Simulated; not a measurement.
**C4H6: vertical energies of changing the electron count in Python**

A script is to give vertical energies of changing the electron count; the system is C4H6. SMILES: C=CC=C.

Program: the Python package of the program. Level of theory: PBE0/def2-SVPD. These are calculated values, not measurements.

**Experimental background.**

Free 1,3-butadiene, $\mathrm{C_4H_6}$: reference values for the gas

Q: How long is the central C–C bond?
A: A compiled value for the s-trans conformer is $1.467$ Å [4]. Another compilation gives $1.47$ Å for this $sp^2$–$sp^2$ single bond [3], the same within rounding.

Q: What is the enthalpy of formation?
A: For the ideal gas at $298$ K, one reference work gives $108.8$ kJ/mol [1]. Another gives $112$ kJ/mol for the gas [2], an older figure that lies slightly above newer compilations. A calculation that goes through atomisation must first lower the static atomisation energy by the molecule's zero-point energy, roughly $2.3$ eV.

Q: How much heat does combustion release?
A: The compiled reaction enthalpy is $-2541.5$ kJ/mol for the gas burning to carbon dioxide and liquid water [7]. If the water is instead computed as vapour, the result is less negative by roughly $44$ kJ per mole of water, with three moles formed.

Q: What energy removes the first electron?
A: Compiled adiabatic ionisation energies from photoelectron spectroscopy are $9.06$, $9.07$ and $9.08$ eV, the first of them assigned to the $1b_g$ $\pi$ orbital [5]. They correspond to a cation relaxed to its own geometry, not to a vertical transition.

Q: Does the molecule bind an extra electron?
A: No. The compiled electron affinity is $-0.65$ eV, and the anion is unbound [6]. A bound-state calculation with very diffuse functions may therefore drift towards the neutral molecule plus a free electron.

Sources

[1] a printed reference work, on hydrocarbon photochemistry in outer planet atmospheres
[2] a printed reference work, on standard thermodynamic data of inorganic and organic substances
[3] a printed reference work, on stability and bond lengths of conjugated dienes
[4] a printed reference work, on semiempirical molecular orbital calculations of molecular geometries
[5] a printed reference work, on photoelectron ionization energies of small organic molecules
[6] a printed reference work, on ionization energies and electron affinities of organic molecules
[7] a printed reference work, on combustion and vaporisation enthalpies of simple compounds

The values used for the comparison:

“Vacuum Ultraviolet Photoionization Study on the Decomposition of JP-10 (exo-Tetrahydrodicyclopentadiene) in a High-Temperature Chemical Reactor: Product Identification and Branching Ratios”, 2018, arxiv:1808.07681 quotes, for the gas of C4H6: ionisation energy 9.07 eV.

The runs below are set against these values where they give the same quantity.

### Step 1. The structure

Bond lengths: C1–C2 1.338 Å, C2–C3 1.442 Å, C3–C4 1.338 Å, C1–H5 1.085 Å, C1–H6 1.085 Å, C2–H7 1.088 Å, C3–H8 1.088 Å, C4–H9 1.085 Å, C4–H10 1.085 Å. Angles: C1–C2–C3 123.0°, C1–C2–H7 119.1°, C3–C2–H7 117.9°, C2–C1–H5 122.2°, C2–C1–H6 120.5°, H5–C1–H6 117.3°, C2–C3–C4 123.0°, C2–C3–H8 117.9°, C4–C3–H8 119.1°, C3–C4–H9 120.5°, C3–C4–H10 122.2°, H9–C4–H10 117.3°.

No structure file is read: the coordinates are typed or built in the script.

### Step 2. Script

Contents of c4h6.py:

```python
import dft as az
from ase import Atoms


def energy(molecule, charge=0, unpaired=0):
    calc = molecule.calculation().basis(gaussian="def2-SVPD").functional("pbe0")
    if charge:
        calc = calc.charge(charge)
    if unpaired:
        calc = calc.spin("collinear", total=unpaired)
    report = calc.run(threads=1, pin="off").report
    if report["published_state_doubts"]:
        print("  doubts:", report["published_state_doubts"])
    return report["free_energy_ev"]


def main() -> None:
    atoms = Atoms(["C", "C", "C", "C", "H", "H", "H", "H", "H", "H"], positions=[
        (1.6978, 0.212, -0.6575),
        (0.6857, -0.1868, 0.1214),
        (-0.6857, 0.1868, -0.1214),
        (-1.6978, -0.212, 0.6575),
        (1.545, 0.8457, -1.5252),
        (2.7156, -0.0939, -0.4367),
        (0.8967, -0.8221, 0.9792),
        (-0.8967, 0.8221, -0.9792),
        (-2.7156, 0.0939, 0.4367),
        (-1.545, -0.8457, 1.5252),
    ])
    system = az.Crystal.molecule_from_ase(atoms)

    parent = energy(system, 0, 0)
    cation = energy(system, 1, 1)
    print(f"E(N)   = {parent:.5f} eV")
    print(f"E(N-1) = {cation:.5f} eV  (1 unpaired)")
    print(f"vertical ionisation energy {cation - parent:.3f} eV")
    anion = energy(system, -1, 1)
    print(f"E(N+1) = {anion:.5f} eV  (1 unpaired)")
    print(f"vertical electron affinity {parent - anion:.3f} eV" + ("" if anion < parent else " (unbound in this basis)"))
    print(f"fundamental gap IP - EA = {cation + anion - 2 * parent:.3f} eV")


if __name__ == "__main__":
    main()
```

### Step 3. The calls as engine input

The package turns the script's settings into the engine's input (first run):

```yaml
crystal:
  periodic: [false, false, false]
  atoms:
    - { symbol: C, position_ang: [1.6978, 0.212, -0.6575] }
    - { symbol: C, position_ang: [0.6857, -0.1868, 0.1214] }
    - { symbol: C, position_ang: [-0.6857, 0.1868, -0.1214] }
    - { symbol: C, position_ang: [-1.6978, -0.212, 0.6575] }
    - { symbol: H, position_ang: [1.545, 0.8457, -1.5252] }
    - { symbol: H, position_ang: [2.7156, -0.0939, -0.4367] }
    - { symbol: H, position_ang: [0.8967, -0.8221, 0.9792] }
    - { symbol: H, position_ang: [-0.8967, 0.8221, -0.9792] }
    - { symbol: H, position_ang: [-2.7156, 0.0939, 0.4367] }
    - { symbol: H, position_ang: [-1.545, -0.8457, 1.5252] }
basis:
  gaussian:
    orbitals: def2-SVPD
hamiltonian:
  xc: pbe0
```

### Step 4. Running it

Command:

```sh
python c4h6.py
```

Standard output:

```text
E(N)   = -4236.44502 eV
E(N-1) = -4227.57749 eV  (1 unpaired)
vertical ionisation energy 8.868 eV
E(N+1) = -4235.41248 eV  (1 unpaired)
vertical electron affinity -1.033 eV (unbound in this basis)
fundamental gap IP - EA = 9.900 eV
```

It took 18 s on 1 thread of Arm Neoverse V1, shared host; peak memory 0.33 GiB.

### Step 5. Inputs of later runs

The engine's inputs for the other runs:

Run 2, against run 1:

```diff
@@ -18,0 +19,4 @@
+magnetization:
+  spin_polarized: true
+  initial_magnetization: 1.0
+total_charge: 1.0
```

Run 3, against run 1:

```diff
@@ -18,0 +19,4 @@
+magnetization:
+  spin_polarized: true
+  initial_magnetization: 1.0
+total_charge: -1.0
```

### Step 6. The runs side by side

One row for each of the 3 runs:

```csv
run,system,unpaired or total moment,energy (eV),<S²>,SCF cycles,CPU time (s)
1,C4H6,not set,-4236.4450,0.00,17,3.1
2,"C4H6, charge +1",1,-4227.5775,0.77,19,6.2
3,"C4H6, charge -1",1,-4235.4125,0.76,23,8.1
```

Totals carry meaning only in balanced differences at one level of theory.

### Step 7. Summary of results

```
                  quantity      value
vertical ionisation energy   8.868 eV
vertical electron affinity  -1.033 eV
             runs compared          3
```

In words: The ionisation energy is a difference of two total energies at the neutral geometry. Against the measured ionisation energy of C4H6, 9.07 eV (quoted in “Vacuum Ultraviolet Photoionization Study on the Decomposition of JP-10 (exo-Tetrahydrodicyclopentadiene) in a High-Temperature Chemical Reactor: Product Identification and Branching Ratios”, 2018, arxiv:1808.07681), the calculated 8.87 eV is off by -2.2 %. The calculated value is vertical, at the geometry of the script. The added electron isn't bound in this basis, so the negative affinity reflects the basis as much as the molecule. At this unrelaxed geometry removing an electron costs 8.87 eV and an added one is unbound in this basis (by 1.03 eV). What to keep in mind:
- The geometry is a force-field or estimated start, not a minimum of this method, and the basis set is short of its limit. All parts are taken at fixed geometry, without zero-point energy. At an unrelaxed start these energies can be a whole eV from those at the minimum, and a small affinity can change sign.
- A negative electron affinity means that the anion is unbound here; its size hangs on the basis and tends to about zero as the basis grows, and so does its part in any gap built on it.
